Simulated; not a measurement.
# Y (hcp): from the first guess to the electronic structure

Task: find the zero-pressure cell of Y (hcp) and describe its electrons. Whether the element takes this structure at low temperature is a separate question.

Program: an electronic-structure code. Level of theory: DFT LDA, scalar-relativistic, plane waves, PAW. These are calculated values, not measurements.

**What was measured.**

The stable form of yttrium under ordinary conditions is the hcp α phase. Its hexagonal cell is given in a reference work as a = 3.65 Å and c = 5.73 Å [3]. A measurement on yttrium foil by EXAFS at the Y K-edge gives a first-shell Y–Y distance of 3.61 ± 0.01 Å, fitted as one shell of 12 neighbours [7]. In the hcp cell these are six neighbours at the distance a and six slightly closer ones, so the fitted distance is an average over the two sets and agrees with the cell.

The energy needed to separate the crystal into atoms comes from reference works. One gives 100.49 kcal/mol at 0 K and 100.7 kcal/mol at 298.15 K [2]; the difference of about 0.2 kcal/mol reflects the larger heat content of the gas. The formation enthalpy of the atomic gas is also given as 421.3 kJ/mol [1], which matches the room-temperature value. Cohesive energies are listed as 4.37 eV/atom at 0 K, relative to neutral ground-state atoms [5], and as 100.8 kcal/mol [6]; these are the same value in different units. A static calculation leaves out the zero-point motion of the crystal, and its cohesive energy should therefore be compared with the 0 K value raised by roughly 0.02 eV/atom.

The standard entropy at 298 K is 44.4 J/(mol K) [4]. The transition from the α phase to the bcc β phase, which takes place on heating shortly below the melting point, has a compiled enthalpy of 4.99 kJ/mol [4], also given as 5.0 kJ/mol [11].

The compiled densities are 4.47 g/cm³ [10], 4.457 g/cm³ [8] and 4.478 g/cm³ [9]. The first is the usual value and agrees with the cell above; the other two are slightly off, one low and one high.

Sources

[1] a printed reference work, on standard thermodynamic data of minerals and elements
[2] a printed reference work, on thermochemical properties of yttrium and zinc compounds
[3] a printed reference work, on periodic table of element crystal structure data
[4] a printed reference work, on thermodynamic properties of rare-earth metals
[5] a printed reference work, on covalent crystals and cohesive energies of elements
[6] a printed reference work, on crystal bonding, cohesive energies and elasticity of elements
[7] "Local Environment of Sc and Y Dopant Ions in Aluminum Nitride Thin Films" (2024, doi:10.1021/acsaelm.3c01390)
[8] a printed reference work, on nodularising agents and rare earths for cast iron
[9] a printed reference work, on physical and magnetic constants of rare-earth metals
[10] a printed reference work, on physical constants of elements and simple compounds
[11] a printed reference work, on enthalpies of polymorphic transitions in elements and compounds

The values used for the comparison:

A printed reference work, data compilation reports, for a bulk crystal of Y: lattice constant a 3.65 Å; lattice constant c 5.73 Å.

How close the calculation comes is told below.

## (1) The structure to begin with

The structure is hexagonal, space group P6_3/mmc (No. 194). Conventional cell: a = 3.650 Å, b = 3.650 Å, c = 5.734 Å, α = 90.00°, β = 90.00°, γ = 120.00°. Y (site symmetry -6m2) has 12 Y at 3.56 to 3.65 Å as nearest neighbours.

Structure file:

```cif
data_structure
_symmetry_space_group_name_H-M 'P 1'
_symmetry_Int_Tables_number 1
_cell_length_a 3.6500
_cell_length_b 3.6500
_cell_length_c 5.7341
_cell_angle_alpha 90.000
_cell_angle_beta 90.000
_cell_angle_gamma 120.000
_cell_volume 66.16
loop_
_atom_site_label
_atom_site_type_symbol
_atom_site_fract_x
_atom_site_fract_y
_atom_site_fract_z
_atom_site_occupancy
Y1 Y 0.33333 0.66667 0.75000 1
Y2 Y 0.66667 0.33333 0.25000 1
```

## (2) Full relaxation

The input, input.yaml:

```yaml
crystal:
  lattice:
    - [3.65, 0.0, 0.0]
    - [-1.825, 3.1609927238, 0.0]
    - [0.0, 0.0, 5.73415]
  atoms:
    - { symbol: "Y", position: [0.3333333333, 0.6666666667, 0.75] }
    - { symbol: "Y", position: [0.6666666667, 0.3333333333, 0.25] }
basis:
  ecutwfc: 420
  ecutrho_ratio: 4
kpoints:
  mp_grid: { grid: [14, 14, 8] }
hamiltonian:
  xc: lda
scf:
  occupations: { method: gaussian, width: 0.05 }
output:
  forces: true
  stress: true
  eigenvalues: true
relax:
  f_tol: 0.01
  max_steps: 60
  cell: { stress_tol: 0.15 }
```

Standard output:

```text
Warning: RAYON_NUM_THREADS=4 ignored (pool sized by the plan → 4); use --threads N
Engine: dft, x86_64-unknown-linux-gnu
Pseudopotentials: kind: paw
Pseudopotential: Y, paw, valence charge 11, recommended cutoff 420 eV (normal), Y.paw
Functional definition: SPW92
  exchange = slater_x
  correlation = pw_c
Crystal: 2 atoms, lattice volume = 66.158 Å³
Basis set: ecut = 420 eV, 1291 PW (Γ)
Bands: 15, of which v1, the nominal top of the filled ones, is band 11 counted from 1 (10 counted from 0)
Symmetry: 24 space group operations
Space group: P63/mmc (ITA 194), of the structure as read, at distance tolerance 4.0e-5 Å
k-points: 120 of 1568
Non-local potential: Y, projectors of the file, l = 0: 3, l = 1: 2, l = 2: 2, l = 3: 1
PAW form: soft (Blöchl's): semilocal exchange-correlation on the pseudo side does not see the compensation charge
PAW frozen core: Y, regenerated for the run's functional, and the local potential with it (the file was generated under x = pbe(κ = 0.804, μ = 0.2195149727645171), c = pbe(β = 0.06672455060314922))
PAW one-centre angular grid: Y, 590 points (default); XC on 64 Gauss nodes
Initial density: superposition of atomic densities (neutral atoms: chi_scale 0, normalization atom), corrected by the library's trained network
Initial wavefunctions: pseudopotential atomic-orbital guess
Functional: x = slater, c = lda
SCF iter   1: F=—  HF=-7491.035218 eV  |F-HF|=—  |Δ(HF+E_count)|=         —  Δρ=4.74e-3  dr2=4.05e-3  ethr=1.77e-3  ⟨swp⟩=4.4  Hψ=7931  notcnv=0
preconditioner: auto → Kerker (q_TF=auto, 2.271 Å⁻¹)  [metal: Δε(μ)=0.018 eV  Ē_g=2.492 eV  σ=0.050 eV  W_gap=0.20  n_scr=22 (ndim 8)  ℏωp=11.2 eV  f_vac=0.000  D(μ)=3.48/eV (n_scr^D=34)]
SCF iter   2: F=—  HF=-7491.034498 eV  |F-HF|=—  |Δ(HF+E_count)|=   7.19e-4  Δρ=2.53e-3  dr2=1.29e-3  ethr=1.84e-5  ⟨swp⟩=2.9  Hψ=3853  notcnv=0
SCF iter   3: F=—  HF=-7491.034404 eV  |F-HF|=—  |Δ(HF+E_count)|=   9.47e-5  Δρ=2.72e-4  dr2=3.23e-5  ethr=5.86e-6  ⟨swp⟩=3.0  Hψ=3086  notcnv=0
SCF iter   4: F=—  HF=-7491.034400 eV  |F-HF|=—  |Δ(HF+E_count)|=   3.39e-6  Δρ=1.13e-4  dr2=5.97e-6  ethr=1.47e-7  ⟨swp⟩=2.0  Hψ=2793  notcnv=0
SCF iter   5: F=—  HF=-7491.034401 eV  |F-HF|=—  |Δ(HF+E_count)|=   1.08e-6  Δρ=1.75e-5  dr2=2.59e-7  ethr=2.71e-8  ⟨swp⟩=2.0  Hψ=2847  notcnv=0
SCF iter   6: F=-7491.034401 eV  HF=-7491.034401 eV  |F-HF|=1.74e-8  |Δ(HF+E_count)|=   6.21e-8  Δρ=5.92e-6  dr2=2.33e-8  ethr=4.55e-10  ⟨swp⟩=4.6  Hψ=5630  notcnv=0
SCF 1 converged in 6 iterations: F = -7491.034401 eV  dr2 = 2.33e-8
relax step   1: F+E_penalty+E_count = -7491.03440113 eV  Δ(F+E_penalty+E_count) = +0.000e0 eV  max|allowed force component| = 3.469e-18 eV/Å  Δτ_max = 0.0000 Å  P = -3.908 GPa  Ω = 66.158 Å³  (6 SCF iters, dr2 threshold 1.00e-7 eV, accepted)
Crystal: 2 atoms, lattice volume = 59.771 Å³
Basis set: ecut = 420 eV, 1153 PW (Γ)
Initial density: handed on by an earlier stage of this run
Initial wavefunctions: those handed on with the density
iter 1 solved again at ethr=1.59e-6 eV; its pass at ethr=3.10e-3 eV (dr2=3.49e-4 eV) is discarded
SCF iter   1: F=—  HF=-7491.118922 eV  |F-HF|=—  |Δ(HF+E_count)|=         —  Δρ=1.12e-3  dr2=4.09e-4  ethr=1.59e-6  ⟨swp⟩=2.0  Hψ=13717  notcnv=0
preconditioner: auto → Kerker (q_TF=auto, 2.310 Å⁻¹)  [metal: Δε(μ)=0.004 eV  Ē_g=2.650 eV  σ=0.050 eV  W_gap=0.04  n_scr=10 (ndim 8)  ℏωp=11.8 eV  f_vac=0.000  D(μ)=2.87/eV (n_scr^D=22)]
SCF iter   2: F=—  HF=-7491.118946 eV  |F-HF|=—  |Δ(HF+E_count)|=   2.44e-5  Δρ=6.21e-4  dr2=1.30e-4  ethr=1.59e-6  ⟨swp⟩=1.9  Hψ=2784  notcnv=0
SCF iter   3: F=—  HF=-7491.118980 eV  |F-HF|=—  |Δ(HF+E_count)|=   3.35e-5  Δρ=7.86e-5  dr2=3.31e-6  ethr=5.91e-7  ⟨swp⟩=2.8  Hψ=3045  notcnv=0
SCF iter   4: F=-7491.118980 eV  HF=-7491.118980 eV  |F-HF|=8.02e-9  |Δ(HF+E_count)|=   2.08e-7  Δρ=1.08e-5  dr2=7.08e-8  ethr=9.09e-10  ⟨swp⟩=2.9  Hψ=6854  notcnv=0
SCF 2 converged in 4 iterations: F = -7491.118980 eV  dr2 = 7.08e-8
relax step   2: F+E_penalty+E_count = -7491.11897979 eV  Δ(F+E_penalty+E_count) = -8.458e-2 eV  max|allowed force component| = 4.857e-17 eV/Å  Δτ_max = 0.0000 Å  P = +0.040 GPa  Ω = 59.771 Å³  energy of the carried Pulay correction = +9.224e-5 eV  (4 SCF iters, dr2 threshold 2.00e-7 eV, accepted)
Initial wavefunctions: pseudopotential atomic-orbital guess (no wavefunctions were taken with the density)
iter 1 solved again at ethr=1.42e-7 eV; its pass at ethr=3.10e-3 eV (dr2=3.12e-5 eV) is discarded
SCF iter   1: F=—  HF=-7491.118850 eV  |F-HF|=—  |Δ(HF+E_count)|=         —  Δρ=3.38e-5  dr2=1.36e-7  ethr=1.42e-7  ⟨swp⟩=3.0  Hψ=13380  notcnv=0
preconditioner: auto → Kerker (q_TF=auto, 2.310 Å⁻¹)  [metal: Δε(μ)=0.004 eV  Ē_g=2.650 eV  σ=0.050 eV  W_gap=0.04  n_scr=10 (ndim 8)  ℏωp=11.8 eV  f_vac=0.000  D(μ)=2.86/eV (n_scr^D=22)]
SCF iter   2: F=—  HF=-7491.118850 eV  |F-HF|=—  |Δ(HF+E_count)|=   4.45e-8  Δρ=1.78e-5  dr2=4.93e-8  ethr=6.20e-10  ⟨swp⟩=1.9  Hψ=2508  notcnv=0
SCF iter   3: F=—  HF=-7491.118850 eV  |F-HF|=—  |Δ(HF+E_count)|=   1.08e-8  Δρ=1.92e-6  dr2=1.97e-9  ethr=2.24e-10  ⟨swp⟩=2.0  Hψ=2047  notcnv=0
SCF iter   4: F=-7491.118850 eV  HF=-7491.118850 eV  |F-HF|=1.36e-11  |Δ(HF+E_count)|=  1.41e-10  Δρ=4.28e-7  dr2=4.46e-11  ethr=1.00e-12  ⟨swp⟩=2.3  Hψ=6563  notcnv=0
SCF 3 converged in 4 iterations: F = -7491.118850 eV  dr2 = 4.46e-11
relax step   3: F+E_penalty+E_count = -7491.11885006 eV  Δ(F+E_penalty+E_count) = +1.297e-4 eV  max|allowed force component| = 3.932e-17 eV/Å  Δτ_max = 0.0000 Å  P = +0.042 GPa  Ω = 59.771 Å³  stress off target by 6.02e-2 GPa  SCF on the basis re-selected at this cell (its energy is not comparable with the rows above)  (4 SCF iters)
basis re-selected at this cell: Δ(F+E_penalty+E_count) = +1.297e-4 eV, ΔP = +0.002 GPa vs the last step (what re-selecting the basis moved, of the pressure what is left beyond the Pulay correction that the steps carried, after the strain that the cell walked since its last selection, with what the two solves' SCF thresholds leave and, on support functions, any second-order correction that the steps lacked; it is no measure of the basis error at this ecutwfc). The dense FFT grid was sized anew with the basis: this SCF ran on 24×24×40 points, the steps before it on 25×25×40, so part of this shift can come from that change (see relax.cell in the input reference). This SCF's stress stands 6.02e-2 GPa from its target on what of the cell is left free (relax.cell.stress_tol is 1.50e-1 GPa) and its largest allowed force component is 3.93e-17 eV/Å (relax.f_tol is 1.00e-2 eV/Å): within both
SCF converged after 4 iterations
Free energy (F): -7491.118850 eV
Harris-Foulkes:  -7491.118850 eV  (|F-HF|=1.36e-11)
Internal energy: -7491.115276 eV  (E = F + TS)
E sigma→0 (E₀):  -7491.117063 eV
Entropy (-TS):   -0.003574 eV (-1.787 meV/atom)
Fermi energy:    10.191588 eV
--- Per-component energies (eV) ---
  E_band       = -220.438914
  E_kinetic    = 612.759603
  E_local      = -1168.599143  (includes V_loc(G=0)·N_el)
  E_nonlocal   = 108.904932
  E_hartree    = 368.651411
  E_xc         = -343.511873
  E_vxc        = -397.208882  (∫ρ·V_xc dr)
  E_paw        = -5448.984785  (= ΣΔE_a)
  E_vpaw       = -113.598139  (= ΣTr[D̂ρ^β])
  E_aug_tail   = 0.000003  (compensation charges beyond the density's cutoff)
  E_ewald      = -1620.994595
  E_core_change = 0.659172  (= ΣΔE_core)
  E_smearing   = -0.003574  (= −TS)
  E_closure    = -0.000000  (closes the sum)
  Σ components = -7491.118850   (vs F -7491.118850, Δ=0.00e0)
--- Forces (eV/Å), atoms counted from 1 ---
  atom   1  Y     -0.00000000     0.00000000    -0.00000000
  atom   2  Y      0.00000000    -0.00000000     0.00000000
  max |Σ_I F_I| component: 9.25e-18 eV/Å
--- Stress (GPa, compression-positive) ---
        0.060227       0.000000      -0.000000
        0.000000       0.060227      -0.000000
       -0.000000      -0.000000       0.004654
  P = ⅓ Tr σ = 0.0417 GPa (0.417 kbar)
--- Band table (eV; the first three rows and the last of 120) ---
  k-point 0: bands = ["-32.1400", "-32.0229", "-12.6118", "-11.9529", "-11.9529", "-11.8247", "-11.8247", "-11.7699", "5.4072", "8.1824", "11.5304", "11.9422", "11.9422", "12.3840", "12.6422"]
  k-point 1: bands = ["-32.1356", "-32.0274", "-12.5820", "-11.9481", "-11.9481", "-11.8297", "-11.8297", "-11.8045", "5.5231", "8.1396", "11.3782", "11.8678", "11.8678", "12.2719", "12.5358"]
  k-point 2: bands = ["-32.1231", "-32.0403", "-12.4961", "-11.9343", "-11.9343", "-11.9016", "-11.8437", "-11.8437", "5.8570", "7.9583", "11.1056", "11.7638", "11.7638", "11.9690", "12.2913"]
  k-point 119: bands = ["-32.0234", "-32.0234", "-12.4465", "-12.4465", "-12.2247", "-12.2247", "-11.9094", "-11.9094", "9.4689", "9.4689", "10.0360", "10.0360", "10.7296", "10.7296", "13.0766"]
--- Relaxed structure (2 steps of the walk, 2 accepted, 1 SCFs on fresh bases) ---
  F+E_penalty+E_count = -7491.11885006 eV   max|allowed force component| = 3.932e-17 eV/Å   (the final SCF, on the basis selected at the relaxed cell)
  cell:  # Å, volume = 59.7706 Å³
    - [3.542975638298574, -2.549194474696278e-33, 4.759439724489292e-18]
    - [-1.771487819149287, 3.068306907755952, -2.379719862244645e-18]
    - [7.47707980718829e-18, 2.1844279198670264e-33, 5.498199986219646]
  atoms:
    - { symbol: Y, position: [0.33333333333333337, 0.6666666666666667, 0.75] }
    - { symbol: Y, position: [0.6666666666666667, 0.33333333333333337, 0.25] }
```

Wall time 4.5 s (4 threads of an x86-64 CPU, shared host); peak memory 0.48 GiB.

How the relaxation went:

```tsv
step	energy from step 1 (meV/atom)	largest force component (eV/Å)	pressure (GPa)	volume (Å³/atom)
1	0.0	0.000	-3.91	33.079
2	-42.3	0.000	0.04	29.885
3	-42.2	0.000	0.04	29.885
```

Step 1 is the start. Step 3 repeats the geometry before it on a plane-wave basis chosen anew for the final cell, which shifts the energy by +0.1 meV/atom.

Read off: volume 29.885 Å³/atom, pressure 0.04 GPa, no gap.

## (3) Relaxing cell and atoms once more, on the mesh of the new cell

Edit input.yaml of step 2 so:

```diff
@@ -2,5 +2,5 @@
   lattice:
-    - [3.65, 0.0, 0.0]
-    - [-1.825, 3.1609927238, 0.0]
-    - [0.0, 0.0, 5.73415]
+    - [3.5429756383, 0.0, 0.0]
+    - [-1.7714878191, 3.0683069078, 0.0]
+    - [0.0, 0.0, 5.4981999862]
   atoms:
@@ -23,3 +23,3 @@
   f_tol: 0.01
-  max_steps: 60
-  cell: { stress_tol: 0.15 }
+  max_steps: 30
+  cell: { stress_tol: 0.1 }
```

Standard output:

```text
Warning: RAYON_NUM_THREADS=4 ignored (pool sized by the plan → 4); use --threads N
[... 6 set-up lines as earlier in the session ...]
Crystal: 2 atoms, lattice volume = 59.771 Å³
Basis set: ecut = 420 eV, 1153 PW (Γ)
Bands: 15, of which v1, the nominal top of the filled ones, is band 11 counted from 1 (10 counted from 0)
[... 1 set-up line as earlier in the session ...]
Space group: P63/mmc (ITA 194), of the structure as read, at distance tolerance 3.9e-5 Å
k-points: 120 of 1568
[... 7 set-up lines as earlier in the session ...]
SCF iter   1: F=—  HF=-7491.120162 eV  |F-HF|=—  |Δ(HF+E_count)|=         —  Δρ=5.26e-3  dr2=4.95e-3  ethr=1.77e-3  ⟨swp⟩=4.5  Hψ=7978  notcnv=0
preconditioner: auto → Kerker (q_TF=auto, 2.310 Å⁻¹)  [metal: Δε(μ)=0.004 eV  Ē_g=2.650 eV  σ=0.050 eV  W_gap=0.05  n_scr=10 (ndim 8)  ℏωp=11.8 eV  f_vac=0.000  D(μ)=2.86/eV (n_scr^D=22)]
SCF iter   2: F=—  HF=-7491.119091 eV  |F-HF|=—  |Δ(HF+E_count)|=   1.07e-3  Δρ=2.80e-3  dr2=1.59e-3  ethr=2.25e-5  ⟨swp⟩=2.5  Hψ=3550  notcnv=0
SCF iter   3: F=—  HF=-7491.118860 eV  |F-HF|=—  |Δ(HF+E_count)|=   2.31e-4  Δρ=3.03e-4  dr2=4.66e-5  ethr=7.24e-6  ⟨swp⟩=3.0  Hψ=3082  notcnv=0
SCF iter   4: F=—  HF=-7491.118851 eV  |F-HF|=—  |Δ(HF+E_count)|=   8.50e-6  Δρ=1.09e-4  dr2=7.62e-6  ethr=2.12e-7  ⟨swp⟩=2.0  Hψ=2844  notcnv=0
SCF iter   5: F=—  HF=-7491.118850 eV  |F-HF|=—  |Δ(HF+E_count)|=   8.98e-7  Δρ=1.93e-5  dr2=2.84e-7  ethr=3.46e-8  ⟨swp⟩=2.5  Hψ=2745  notcnv=0
SCF iter   6: F=-7491.118850 eV  HF=-7491.118850 eV  |F-HF|=1.50e-8  |Δ(HF+E_count)|=   7.31e-8  Δρ=6.37e-6  dr2=2.04e-8  ethr=4.55e-10  ⟨swp⟩=4.6  Hψ=5889  notcnv=0
SCF 1 converged in 6 iterations: F = -7491.118850 eV  dr2 = 2.04e-8
relax step   1: F+E_penalty+E_count = -7491.11885005 eV  Δ(F+E_penalty+E_count) = +0.000e0 eV  max|allowed force component| = 6.476e-17 eV/Å  Δτ_max = 0.0000 Å  P = +0.042 GPa  Ω = 59.771 Å³  (6 SCF iters, dr2 threshold 1.00e-7 eV, accepted)
[... 2 set-up lines as earlier in the session ...]
iter 1 solved again at ethr=1.34e-7 eV; its pass at ethr=3.10e-3 eV (dr2=2.96e-5 eV) is discarded
SCF iter   1: F=—  HF=-7491.118850 eV  |F-HF|=—  |Δ(HF+E_count)|=         —  Δρ=6.19e-6  dr2=1.96e-8  ethr=1.34e-7  ⟨swp⟩=3.0  Hψ=13383  notcnv=0
preconditioner: auto → Kerker (q_TF=auto, 2.310 Å⁻¹)  [metal: Δε(μ)=0.004 eV  Ē_g=2.650 eV  σ=0.050 eV  W_gap=0.04  n_scr=10 (ndim 8)  ℏωp=11.8 eV  f_vac=0.000  D(μ)=2.86/eV (n_scr^D=22)]
SCF iter   2: F=—  HF=-7491.118850 eV  |F-HF|=—  |Δ(HF+E_count)|=   1.93e-7  Δρ=3.34e-6  dr2=5.84e-9  ethr=8.92e-11  ⟨swp⟩=2.0  Hψ=3091  notcnv=0
SCF iter   3: F=—  HF=-7491.118850 eV  |F-HF|=—  |Δ(HF+E_count)|=   2.25e-9  Δρ=4.92e-7  dr2=1.19e-10  ethr=2.65e-11  ⟨swp⟩=2.0  Hψ=3101  notcnv=0
SCF iter   4: F=-7491.118850 eV  HF=-7491.118850 eV  |F-HF|=4.55e-12  |Δ(HF+E_count)|=  2.73e-11  Δρ=1.46e-7  dr2=1.13e-11  ethr=1.00e-12  ⟨swp⟩=4.6  Hψ=6216  notcnv=0
SCF 2 converged in 4 iterations: F = -7491.118850 eV  dr2 = 1.13e-11
relax step   2: F+E_penalty+E_count = -7491.11885006 eV  Δ(F+E_penalty+E_count) = -6.269e-9 eV  max|allowed force component| = 1.041e-16 eV/Å  Δτ_max = 0.0000 Å  P = +0.042 GPa  Ω = 59.771 Å³  stress off target by 6.02e-2 GPa  SCF on the basis re-selected at this cell (its energy is not comparable with the rows above)  (4 SCF iters)
basis re-selected at this cell: Δ(F+E_penalty+E_count) = -6.269e-9 eV, ΔP = +0.000 GPa vs the last step (what re-selecting the basis moved, of the pressure what is left beyond the Pulay correction that the steps carried, after the strain that the cell walked since its last selection, with what the two solves' SCF thresholds leave and, on support functions, any second-order correction that the steps lacked; it is no measure of the basis error at this ecutwfc). This SCF's stress stands 6.02e-2 GPa from its target on what of the cell is left free (relax.cell.stress_tol is 1.00e-1 GPa) and its largest allowed force component is 1.04e-16 eV/Å (relax.f_tol is 1.00e-2 eV/Å): within both
SCF converged after 4 iterations
Free energy (F): -7491.118850 eV
Harris-Foulkes:  -7491.118850 eV  (|F-HF|=4.55e-12)
Internal energy: -7491.115276 eV  (E = F + TS)
E sigma→0 (E₀):  -7491.117063 eV
Entropy (-TS):   -0.003574 eV (-1.787 meV/atom)
Fermi energy:    10.191588 eV
--- Per-component energies (eV) ---
  E_band       = -220.438900
  E_kinetic    = 612.759574
  E_local      = -1168.599098  (includes V_loc(G=0)·N_el)
  E_nonlocal   = 108.904929
  E_hartree    = 368.651385
  E_xc         = -343.511866
  E_vxc        = -397.208874  (∫ρ·V_xc dr)
  E_paw        = -5448.984779  (= ΣΔE_a)
  E_vpaw       = -113.598149  (= ΣTr[D̂ρ^β])
  E_aug_tail   = 0.000003  (compensation charges beyond the density's cutoff)
  E_ewald      = -1620.994595
  E_core_change = 0.659172  (= ΣΔE_core)
  E_smearing   = -0.003574  (= −TS)
  E_closure    = -0.000000  (closes the sum)
  Σ components = -7491.118850   (vs F -7491.118850, Δ=0.00e0)
--- Forces (eV/Å), atoms counted from 1 ---
  atom   1  Y     -0.00000000    -0.00000000     0.00000000
  atom   2  Y      0.00000000     0.00000000     0.00000000
  max |Σ_I F_I| component: 1.39e-17 eV/Å
--- Stress (GPa, compression-positive) ---
        0.060224       0.000000       0.000000
        0.000000       0.060224       0.000000
        0.000000       0.000000       0.004654
  P = ⅓ Tr σ = 0.0417 GPa (0.417 kbar)
--- Band table (eV; the first three rows and the last of 120) ---
  k-point 0: bands = ["-32.1400", "-32.0229", "-12.6118", "-11.9529", "-11.9529", "-11.8247", "-11.8247", "-11.7699", "5.4072", "8.1824", "11.5304", "11.9422", "11.9422", "12.3840", "12.6422"]
  k-point 1: bands = ["-32.1356", "-32.0274", "-12.5820", "-11.9481", "-11.9481", "-11.8297", "-11.8297", "-11.8045", "5.5231", "8.1396", "11.3782", "11.8678", "11.8678", "12.2719", "12.5358"]
  k-point 2: bands = ["-32.1231", "-32.0403", "-12.4961", "-11.9343", "-11.9343", "-11.9016", "-11.8437", "-11.8437", "5.8570", "7.9583", "11.1056", "11.7638", "11.7638", "11.9690", "12.2913"]
  k-point 119: bands = ["-32.0234", "-32.0234", "-12.4465", "-12.4465", "-12.2247", "-12.2247", "-11.9094", "-11.9094", "9.4689", "9.4689", "10.0360", "10.0360", "10.7296", "10.7296", "13.0766"]
--- Relaxed structure (1 steps of the walk, 1 accepted, 1 SCFs on fresh bases) ---
  F+E_penalty+E_count = -7491.11885006 eV   max|allowed force component| = 1.041e-16 eV/Å   (the final SCF, on the basis selected at the relaxed cell)
  cell:  # Å, volume = 59.7706 Å³
    - [3.542975638324718, -2.886754283252557e-11, 0.0]
    - [-1.771487819137359, 3.068306907793027, 0.0]
    - [0.0, 0.0, 5.4981999862]
  atoms:
    - { symbol: Y, position: [0.33333333333333326, 0.6666666666666664, 0.75] }
    - { symbol: Y, position: [0.6666666666666665, 0.3333333333333332, 0.24999999999999997] }
```

It took 2.9 s on 4 threads of an x86-64 CPU, shared host; peak memory 0.47 GiB.

The steps of the relaxation:

```tsv
step	energy from step 1 (meV/atom)	largest force component (eV/Å)	pressure (GPa)	volume (Å³/atom)
1	0.0	0.000	0.04	29.885
2	0.0	0.000	0.04	29.885
```

Step 1 is the start. Step 2 repeats the geometry before it on a plane-wave basis chosen anew for the final cell, which leaves the energy as it was. The run keeps the 24 symmetry operations that it found, so it can't reach a distortion that breaks them.

This gives: volume 29.885 Å³/atom, pressure 0.04 GPa, metallic.

## (4) The cell, before and after

The cell before and after:

| cell as typed | before | after | change |
| --- | --- | --- | --- |
| a (Å) | 3.650 | 3.543 | -2.9 % |
| b (Å) | 3.650 | 3.543 | -2.9 % |
| c (Å) | 5.734 | 5.498 | -4.1 % |
| volume (Å³/atom) | 33.079 | 29.885 | -9.7 % |
| shortest distance (Å) | 3.558 | 3.427 | -3.7 % |
| space group | P6_3/mmc | P6_3/mmc | same |

[end of part 1 of 2]
